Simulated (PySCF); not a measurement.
# PBE0/def2-TZVP (core potential) run of IF (iodine monofluoride)

Aim: the vertical singlet–triplet gap of IF (iodine monofluoride) at PBE0/def2-TZVP (core potential), from 2 runs. The job is set up through a Python script.

The calculation is run with PySCF 2.14.0.

5 further runs of the same task are left out: 5 set aside as unsound or not needed. Runs told in other sessions of the task aren't counted.

**What is known from experiment.**

Q: How long is the bond?
A: Microwave spectroscopy gives an equilibrium distance rₑ of 1.9097813 ± 0.0000038 Å, a compiled value [4] that compares directly with the minimum of a calculated potential curve. An older compiled length, 1.906 Å [5], is about 0.004 Å shorter and is best set aside.

Q: How strong is the bond?
A: Reference works give a dissociation energy of 66.2 kcal/mol [6] and an experimental bond energy of 67.0 kcal/mol [7]. The calculated well depth should lie higher than a dissociation energy from the ground vibrational level by the zero-point energy, roughly 0.9 kcal/mol. Leaving out spin-orbit coupling raises the calculated bond energy by a further 7 kcal/mol or so, mainly because the free iodine atom is then not stabilised.

Q: What is the enthalpy of formation?
A: For the gas formed from the elements, compiled values are −94.8 ± 3.8 kJ/mol at 298 K [2] and a standard value of −22.86 kcal/mol [1]; these agree within the stated uncertainty. At 0 K they are −92.9 ± 3.8 kJ/mol [2] and −22.192 ± 0.9 kcal/mol [3], which are nearly identical once converted.

Q: How much energy removes an electron?
A: The compiled first ionization energy is 10.62 eV, from experimental work of 1984 [2]. Spin-orbit splitting of the cation's ²Π ground state lowers the first threshold by roughly 0.3 eV relative to a calculation without it.

Sources

[1] a printed reference work, on standard formation enthalpies of inorganic substances
[2] a printed reference work, on gas-phase ionization energies and ion formation enthalpies
[3] a printed reference work, on enthalpies of formation of small gas molecules
[4] a printed reference work, on nuclear moments and diatomic microwave bond lengths
[5] a printed reference work, on bond force constants and lengths of diatomic molecules
[6] a printed reference work, on thermodynamic properties of gaseous interhalogen compounds
[7] a printed reference work, on polar covalence and bond energies of gaseous halides

This is context; the session makes no direct comparison.

## (1) Starting point

IF has 2 atoms, charge 0, and is taken as a singlet. SMILES: `FI`. The bond length is the measured one.

Bond lengths: F1–I2 1.910 Å.

## (2) The energy at PBE0/def2-TZVP (core potential)

File input.py:

```python
# iodine monofluoride
from pyscf import gto, dft

mol = gto.M(
    atom='F 0.000000 0.000000 0.000000; I 0.000000 0.000000 1.909759',
    ecp={'I': 'def2-svp'},
    charge=0,
    basis='def2-tzvp',
    verbose=3,
    max_memory=1860,
)

myscf = dft.RKS(mol, xc='pbe0')
myscf.conv_tol = 1e-10
myscf.grids.level = 5
myscf.kernel()
if not myscf.converged:
    myscf = myscf.newton().run(myscf.mo_coeff, myscf.mo_occ)

e_final = myscf.e_tot
print('Final energy', e_final)
```

The run is started by

```bash
$ OMP_NUM_THREADS=1 python input.py
```

Standard output:

```text
converged SCF energy = -397.474378533085
Final energy -397.474378533085
```

It took 6.3 s on 1 thread of Arm Neoverse V2, shared host; peak memory 0.37 GiB.

## (3) The triplet

File calc.py:

```python
from pyscf import gto, dft

mol = gto.M(
    atom='''
F    0.000000   0.000000   0.000000
I    0.000000   0.000000   1.909759
''',
    spin=2,
    max_memory=1860,
    verbose=4,
    basis='def2-tzvp',
    charge=0,
    ecp={'I': 'def2-svp'},
)

ks = dft.UKS(mol)
ks.xc = 'pbe0'
ks.grids.level = 5
ks.conv_tol = 1e-10
ks.kernel()
if not ks.converged:
    ks = ks.newton().run(ks.mo_coeff, ks.mo_occ)

energy = ks.e_tot
print('E = %.10f Eh' % energy)
```

The run is started by

```bash
$ OMP_NUM_THREADS=1 python calc.py
```

Standard output:

```text
PySCF version 2.14.0

[INPUT] num. atoms = 2
[INPUT] num. electrons = 34
[INPUT] charge = 0
[INPUT] spin (= nelec alpha-beta = 2S) = 2
[INPUT] symmetry False subgroup None
[INPUT] Mole.unit = angstrom
[INPUT] Symbol           X                Y                Z      unit          X                Y                Z       unit  Magmom
[INPUT]  1 F      0.000000000000   0.000000000000   0.000000000000 AA    0.000000000000   0.000000000000   0.000000000000 Bohr   0.0
[INPUT]  2 I      0.000000000000   0.000000000000   1.909759000000 AA    0.000000000000   0.000000000000   3.608921473923 Bohr   0.0

nuclear repulsion = 62.3454961893098
number of shells = 27
number of NR pGTOs = 141
number of NR cGTOs = 81
basis = def2-tzvp
ecp = {'I': 'def2-svp'}

******** <class 'pyscf.dft.uks.UKS'> ********
method = UKS
initial guess = minao
damping factor = 0
level_shift factor = 0
DIIS = <class 'pyscf.scf.diis.CDIIS'>
diis_start_cycle = 1
diis_space = 8
diis_damp = 0
SCF conv_tol = 1e-10
SCF conv_tol_grad = None
SCF max_cycles = 50
direct_scf = True
direct_scf_tol = 1e-13
number electrons alpha = 18  beta = 16
XC library pyscf.dft.libxc version 7.0.0
    S. Lehtola, C. Steigemann, M. J.T. Oliveira, and M. A.L. Marques.,  SoftwareX 7, 1–5 (2018)
XC functionals = pbe0
radial grids:
    Treutler-Ahlrichs [JCP 102, 346 (1995); DOI:10.1063/1.469408] (M4) radial grids

becke partition: Becke, JCP 88, 2547 (1988); DOI:10.1063/1.454033
pruning grids: <function nwchem_prune>
grids dens level: 5
symmetrized grids: False
atomic radii adjust function: <function treutler_atomic_radii_adjust>
small_rho_cutoff = 0
Set gradient conv threshold to 1e-05
tot grids = 90704
init E= -355.314077751782
[... the frontier-level lines of each cycle are left out ...]



cycle= 1 E= -395.375986972928  delta_E= -40.1  |g|= 2.48  |ddm|= 13.2


cycle= 2 E= -394.806869230023  delta_E= 0.569  |g|= 2.92  |ddm|=  6.2


cycle= 3 E= -397.308883666122  delta_E= -2.5  |g|= 0.504  |ddm|= 3.12
cycle= 4 E= -397.298477413189  delta_E= 0.0104  |g|= 0.556  |ddm|= 0.61
cycle= 5 E= -397.397708446716  delta_E= -0.0992  |g|= 0.0629  |ddm|= 0.276
cycle= 6 E= -397.399692501166  delta_E= -0.00198  |g|= 0.0189  |ddm|= 0.0772
cycle= 7 E= -397.39991088721  delta_E= -0.000218  |g|= 0.00736  |ddm|= 0.0208
cycle= 8 E= -397.399962347434  delta_E= -5.15e-05  |g|= 0.00446  |ddm|= 0.0128
cycle= 9 E= -397.399975165051  delta_E= -1.28e-05  |g|= 0.000395  |ddm|= 0.00659
cycle= 10 E= -397.399975328724  delta_E= -1.64e-07  |g|= 0.000252  |ddm|= 0.000968
cycle= 11 E= -397.39997535627  delta_E= -2.75e-08  |g|= 2.72e-05  |ddm|= 0.000293
cycle= 12 E= -397.399975357079  delta_E= -8.09e-10  |g|= 6.49e-06  |ddm|= 5.51e-05
cycle= 13 E= -397.399975357118  delta_E= -3.91e-11  |g|= 3.09e-06  |ddm|= 1.31e-05
Extra cycle  E= -397.39997535712  delta_E= -1.93e-12  |g|= 2.68e-06  |ddm|= 5.81e-06
converged SCF energy = -397.39997535712  <S^2> = 2.0050808  2S+1 = 3.0033853
E = -397.3999753571 Eh
```

Run time: 12 s. Hardware: 1 thread of Arm Neoverse V2, shared host; peak memory 0.39 GiB.

## (4) Results

At PBE0/def2-TZVP (core potential):

| quantity | value |
| --- | --- |
| singlet: total energy | -397.47438 Eh |
| singlet: dipole moment | 1.94 D |
| singlet: HOMO energy | -8.08 eV |
| singlet: LUMO energy | -3.52 eV |
| singlet: HOMO–LUMO gap | 4.56 eV |
| triplet: total energy | -397.39998 Eh |
| triplet: dipole moment | 1.91 D |
| triplet: HOMO energy (highest over α and β) | -6.09 eV |
| triplet: LUMO energy (lowest over α and β) | -5.54 eV |
| triplet: ⟨S²⟩ | 2.005 |
| vertical energy of the triplet above the singlet | 2.025 eV |

**Reading.** At this shape the triplet lies 2.02 eV (47 kcal/mol) above the singlet.
